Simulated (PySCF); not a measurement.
# C4H4O: reorganisation energies

What do calculations give for the reorganisation energies of C4H4O (`c1ccoc1`)?

Programs: PySCF 2.14.0, with routines of our own; each step states its level. All values are computed. Atoms count from 0.

**Experimental background.**

Furan is a planar aromatic ring of four carbon atoms and one oxygen, with C₂ᵥ symmetry. The atoms are numbered from oxygen, so that C2 and C5 are the α carbons and C3 and C4 the β carbons.

A compiled substitution structure from microwave spectroscopy has C–O bonds of 1.362 Å, C2–C3 bonds of 1.361 Å, a C3–C4 bond of 1.431 Å and a C–O–C angle of 106.6° [6]. Substitution lengths contain residual vibrational effects and can differ from equilibrium ones by a few thousandths of an ångström. The C3–C4 bond is clearly the longest in the ring, but the 0.001 Å between C–O and C2–C3 does not settle their order at equilibrium. The electric dipole moment is given in a reference work as 0.66 D [5].

The first ionisation energy is listed in reference works as 8.88 eV [2] and 8.883 eV [3], which are the same to within rounding. A compiled O 1s binding energy from X-ray photoelectron spectroscopy is 539.4 ± 0.2 eV [4].

At the carbon K-edge, the static X-ray absorption spectrum of un-pumped furan gas, taken in transmission with an attosecond high-harmonic source, has a double peak at about 285.6 and 286.5 eV [7]. The two peaks are assigned to C 1s → π* transitions of the two inequivalent kinds of carbon [7]. They are excitation energies, to be compared with core-excited states and not with C 1s ionisation energies. Their separation is about 0.9 eV.

Positrons bind to the molecule with an energy of 52 ± 5 meV, derived from the shift of the C–H stretch resonance in the energy-resolved annihilation spectrum of the gas [1].

Sources

[1] "Positron annihilation and binding in aromatic and other ring molecules" (2023, arXiv:2312.02779)
[2] a printed reference work, on atmospheric pressure photoionization in mass spectrometry
[3] a printed reference work, on ionisation energies and formation enthalpies of molecules
[4] a printed reference work, on core-level binding energies of small gas molecules
[5] a printed reference work, on electric dipole moments of carbon-containing molecules
[6] a printed reference work, on microwave structures of aromatic five-membered ring molecules
[7] "Non-Adiabatic Electronic and Vibrational Ring-Opening Dynamics resolved with Attosecond Core-Level Spectroscopy" (2022, arXiv:2209.04330)

The runs below aren't set against these values.

## 1. The system as given

9 atoms, charge 0, multiplicity 1; geometry from: GFN2-xTB.

## 2. Optimising the geometry at CAM-B3LYP/6-31G*

Job settings and geometry (Å):

```
{"job": {"xc": "CAM-B3LYP", "basis": "6-31G*", "grid": 1, "kind": "geom"}, "charge": 0, "multiplicity": 1}
C     -0.848945     0.549674    -0.110025
C      0.527282     0.872168    -0.009235
C      1.178024    -0.314766     0.118715
O      0.307435    -1.336630     0.103539
C     -0.918195    -0.806254    -0.035170
H     -1.666531     1.232081    -0.221187
H      0.964865     1.848882    -0.029912
H      2.217315    -0.554539     0.224589
H     -1.747690    -1.484622    -0.066495
```

On the command line:

```console
$ OMP_NUM_THREADS=1 python excited_run.py task.json out
```

The driver reads the jobs from task.json and runs them one after another.

What it wrote:

```text
step   0  E = -229.90013634  max force = 0.014713
step   1  E = -229.90094179  max force = 0.003650
step   2  E = -229.90095739  max force = 0.002781
step   3  E = -229.90096995  max force = 0.001167
step   4  E = -229.90097252  max force = 0.000418
optimisation converged
```

Run time: 9.7 s. Hardware: 1 thread of Arm Neoverse V2, shared host; peak memory 0.46 GiB.

Relaxation path:

| step | energy from step 0 (eV) | largest force component (eV/Å) |
| --- | --- | --- |
| 0 | 0.0000 | 0.7566 |
| 1 | -0.0219 | 0.1877 |
| 2 | -0.0223 | 0.1430 |
| 3 | -0.0227 | 0.0600 |
| 4 | -0.0228 | 0.0215 |

Close pairs (by a distance rule), those that changed most:

| bond | before (Å) | after (Å) | change (Å) |
| --- | --- | --- | --- |
| C0–C1 | 1.417 | 1.433 | +0.016 |
| C2–O3 | 1.343 | 1.356 | +0.014 |
| O3–C4 | 1.343 | 1.356 | +0.014 |
| C1–H6 | 1.070 | 1.080 | +0.010 |
| C0–H5 | 1.071 | 1.080 | +0.009 |
| C2–H7 | 1.072 | 1.079 | +0.007 |
| C4–H8 | 1.072 | 1.079 | +0.007 |
| C0–C4 | 1.360 | 1.354 | -0.005 |

The next job starts from the end point, and lists it.

| at the end point | value |
| --- | --- |
| point group (found at 0.08 Å tolerance) | C2v |
| rotational constants (GHz, main isotopes) | 9.529, 9.336, 4.716 |
| dipole moment (D) | 0.62 |

## 3. Relaxation after adding or removing an electron (C₄H₄O+ (doublet)): UKS CAM-B3LYP/6-31G*

Job settings and geometry (Å):

```
{"job": {"kind": "ionopt", "ions": [1], "xc": "CAM-B3LYP", "basis": "6-31G*", "grid": 1}, "charge": 1, "multiplicity": 2}
C     -0.888794     0.627474    -0.121670
C      0.504051     0.949031    -0.021734
C      1.152697    -0.232910     0.108970
O      0.270618    -1.263090     0.097605
C     -0.965245    -0.722565    -0.042965
H     -1.714614     1.314204    -0.236230
H      0.953510     1.930939    -0.044598
H      2.191026    -0.505210     0.215963
H     -1.783597    -1.424915    -0.069475
```

With the program's defaults for keys left out, this is: UKS CAM-B3LYP/6-31G* geometry optimisation of the ion from the geometry of its parent, gas phase.

What it wrote:

```text
step       E/Eh        max force   <S^2>
  0    -229.57613559   0.089325   0.7642
  1    -229.57897690   0.035440   0.7658
  2    -229.58456333   0.017227   0.7663
  3    -229.58503040   0.023673   0.7653
  4    -229.58690194   0.009719   0.7655
  5    -229.58570814   0.019441   0.7660
  6    -229.58736895   0.006445   0.7658
  7    -229.58757183   0.000984   0.7656
  8    -229.58757425   0.000395   0.7656
optimisation converged
```

Wall time 33 s (1 thread of Arm Neoverse V2, shared host); peak memory 0.46 GiB.

From this job:

| quantity | value |
| --- | --- |
| geometry moved (RMSD) | 0.027 Å |
| ⟨S²⟩ | 0.766 |

Bonds of the start that changed most:

| bond | start (Å) | end (Å) |
| --- | --- | --- |
| C1–C2 | 1.355 | 1.412 |
| C4–C0 | 1.355 | 1.411 |
| C0–C1 | 1.433 | 1.378 |
| C2–O3 | 1.356 | 1.341 |
| O3–C4 | 1.356 | 1.342 |
| C4–H8 | 1.079 | 1.083 |

Mulliken spin populations:

| atom | value (e) |
| --- | --- |
| C0 | 0.04 |
| C1 | 0.04 |
| C2 | 0.53 |
| O3 | -0.07 |
| C4 | 0.53 |
| H5 | 0.00 |
| H6 | 0.00 |
| H7 | -0.02 |
| H8 | -0.02 |

## 4. Reorganisation energies: UKS CAM-B3LYP/6-31G*

The job, as its differences from that of step 3:

```diff
@@ -1,2 +1,2 @@
-{"job": {"kind": "ionopt", "ions": [1], "xc": "CAM-B3LYP", "basis": "6-31G*", "grid": 1}, "charge": 1, "multiplicity": 2}
+{"job": {"kind": "reorg", "ions": [1, -1], "xc": "CAM-B3LYP", "basis": "6-31G*", "grid": 1}, "charge": 0, "multiplicity": 1}
 C     -0.888794     0.627474    -0.121670
```

Level: UKS CAM-B3LYP/6-31G* four-point reorganisation energy, gas phase.

What it wrote:

```text
final grid: 35792 points
cycle   1  E = -229.8587985536  dE =  1.095e+00  |g| = 4.319e-01  |ddm| = 3.020e+00
cycle   2  E = -229.8599952247  dE = -1.197e-03  |g| = 4.742e-01  |ddm| = 6.230e-01
cycle   3  E = -229.9001331610  dE = -4.014e-02  |g| = 6.300e-02  |ddm| = 3.060e-01
cycle   4  E = -229.9006829297  dE = -5.498e-04  |g| = 3.446e-02  |ddm| = 6.949e-02
cycle   5  E = -229.9009566650  dE = -2.737e-04  |g| = 7.793e-03  |ddm| = 3.524e-02
cycle   6  E = -229.9009715870  dE = -1.492e-05  |g| = 1.844e-03  |ddm| = 8.799e-03
cycle   7  E = -229.9009724874  dE = -9.004e-07  |g| = 2.580e-04  |ddm| = 1.984e-03
cycle   8  E = -229.9009725178  dE = -3.044e-08  |g| = 6.055e-05  |ddm| = 4.619e-04
cycle   9  E = -229.9009725202  dE = -2.366e-09  |g| = 1.306e-05  |ddm| = 1.303e-04
cycle  10  E = -229.9009725204  dE = -1.455e-10  |g| = 4.472e-06  |ddm| = 3.797e-05
converged SCF energy = -229.9009725204

hole transfer: vertical 8.7271 eV, relaxation of the ion converged
  adiabatic 8.5280 eV, lambda(ion) 0.1991, lambda(parent) 0.1937, total 0.3928 eV

electron transfer: vertical -3.0649 eV, relaxation of the ion skipped
```

It took 4.4 s on 1 thread of Arm Neoverse V2, shared host; peak memory 0.51 GiB.

## 5. Relaxation after adding or removing an electron (C₄H₄O+ (doublet)): UKS CAM-B3LYP/6-31G*

The job, as its differences from that of step 4:

```diff
@@ -1,2 +1,2 @@
-{"job": {"kind": "reorg", "ions": [1, -1], "xc": "CAM-B3LYP", "basis": "6-31G*", "grid": 1}, "charge": 0, "multiplicity": 1}
+{"job": {"kind": "ionopt", "ions": [1], "xc": "CAM-B3LYP", "basis": "6-31G*", "grid": 1, "rattle": 0.003, "scf": {"max_cycle": 55, "conv": 0.001}, "maxiter": 30}, "charge": 1, "multiplicity": 2}
 C     -0.888794     0.627474    -0.121670
```

Method: UKS CAM-B3LYP/6-31G* geometry optimisation of the ion from the geometry of its parent, gas phase.

What it wrote:

```text
step       E/Eh        max force   <S^2>
  0    -229.57930010   0.067969   0.7629
  1    -229.57913553   0.035567   0.7641
  2    -229.58432609   0.013713   0.7654
  3    -229.58491872   0.023858   0.7653
  4    -229.58700579   0.009400   0.7655
  5    -229.58574142   0.020426   0.7659
  6    -229.58734400   0.007174   0.7658
  7    -229.58755176   0.003223   0.7657
  8    -229.58753767   0.002919   0.7657
  9    -229.58749548   0.003460   0.7656
 10    -229.58739108   0.004590   0.7657
 11    -229.58758443   0.001034   0.7656
 12    -229.58758652   0.000565   0.7656
 13    -229.58758895   0.000617   0.7656
 14    -229.58759137   0.000215   0.7656
optimisation converged
```

It took 32 s on 1 thread of Arm Neoverse V2, shared host; peak memory 0.45 GiB.

The run ended normally, but its values are not to be used for the molecule: the SCF threshold of 0.001 Eh is far too loose.

## 6. Reorganisation energies: UKS CAM-B3LYP/6-31G*

The job, as its differences from that of step 5:

```diff
@@ -1,2 +1,2 @@
-{"job": {"kind": "ionopt", "ions": [1], "xc": "CAM-B3LYP", "basis": "6-31G*", "grid": 1, "rattle": 0.003, "scf": {"max_cycle": 55, "conv": 0.001}, "maxiter": 30}, "charge": 1, "multiplicity": 2}
+{"job": {"kind": "reorg", "ions": [1], "xc": "CAM-B3LYP", "basis": "6-31G*", "grid": 1, "rattle": 0.003, "scf": {"max_cycle": 55, "conv": 0.001}, "maxiter": 30}, "charge": 0, "multiplicity": 1}
 C     -0.888794     0.627474    -0.121670
```

Level: UKS CAM-B3LYP/6-31G* four-point reorganisation energy, gas phase.

What it wrote:

```text
final grid: 35792 points
cycle   1  E = -229.8587985536  dE =  1.095e+00  |g| = 4.319e-01  |ddm| = 3.020e+00
cycle   2  E = -229.8599952247  dE = -1.197e-03  |g| = 4.742e-01  |ddm| = 6.230e-01
cycle   3  E = -229.9001331610  dE = -4.014e-02  |g| = 6.300e-02  |ddm| = 3.060e-01
cycle   4  E = -229.9006829297  dE = -5.498e-04  |g| = 3.446e-02  |ddm| = 6.949e-02
cycle   5  E = -229.9009566650  dE = -2.737e-04  |g| = 7.793e-03  |ddm| = 3.524e-02
converged SCF energy = -229.9009566650

hole transfer: vertical 8.7281 eV, relaxation of the ion converged
  adiabatic 8.5271 eV, lambda(ion) 0.2010, lambda(parent) 0.1928, total 0.3938 eV
```

Wall time 0.99 s (1 thread of Arm Neoverse V2, shared host); peak memory 0.45 GiB.

A normal end doesn't make this result sound: the SCF threshold of 0.001 Eh is far too loose.

## 7. Results

| quantity | value |
| --- | --- |
| point group | C2v |
| rotational constants (main isotopes) | 9.53, 9.34, 4.72 GHz |
| geometry moved (RMSD) (step 3, UKS CAM-B3LYP/6-31G*) | 0.027 Å |
| hole reorganisation energy (step 4, UKS CAM-B3LYP/6-31G*) | 0.3928 eV |
| runs | 0 failed, 2 ended on unsound input |

Over 4 steps the energy fell by 0.023 eV; of the close pairs, C0–C1 changed most, 1.417 to 1.433 Å. In step 3 (relaxation after adding or removing an electron), among the bonds C1–C2 changes most, from 1.355 to 1.412 Å.
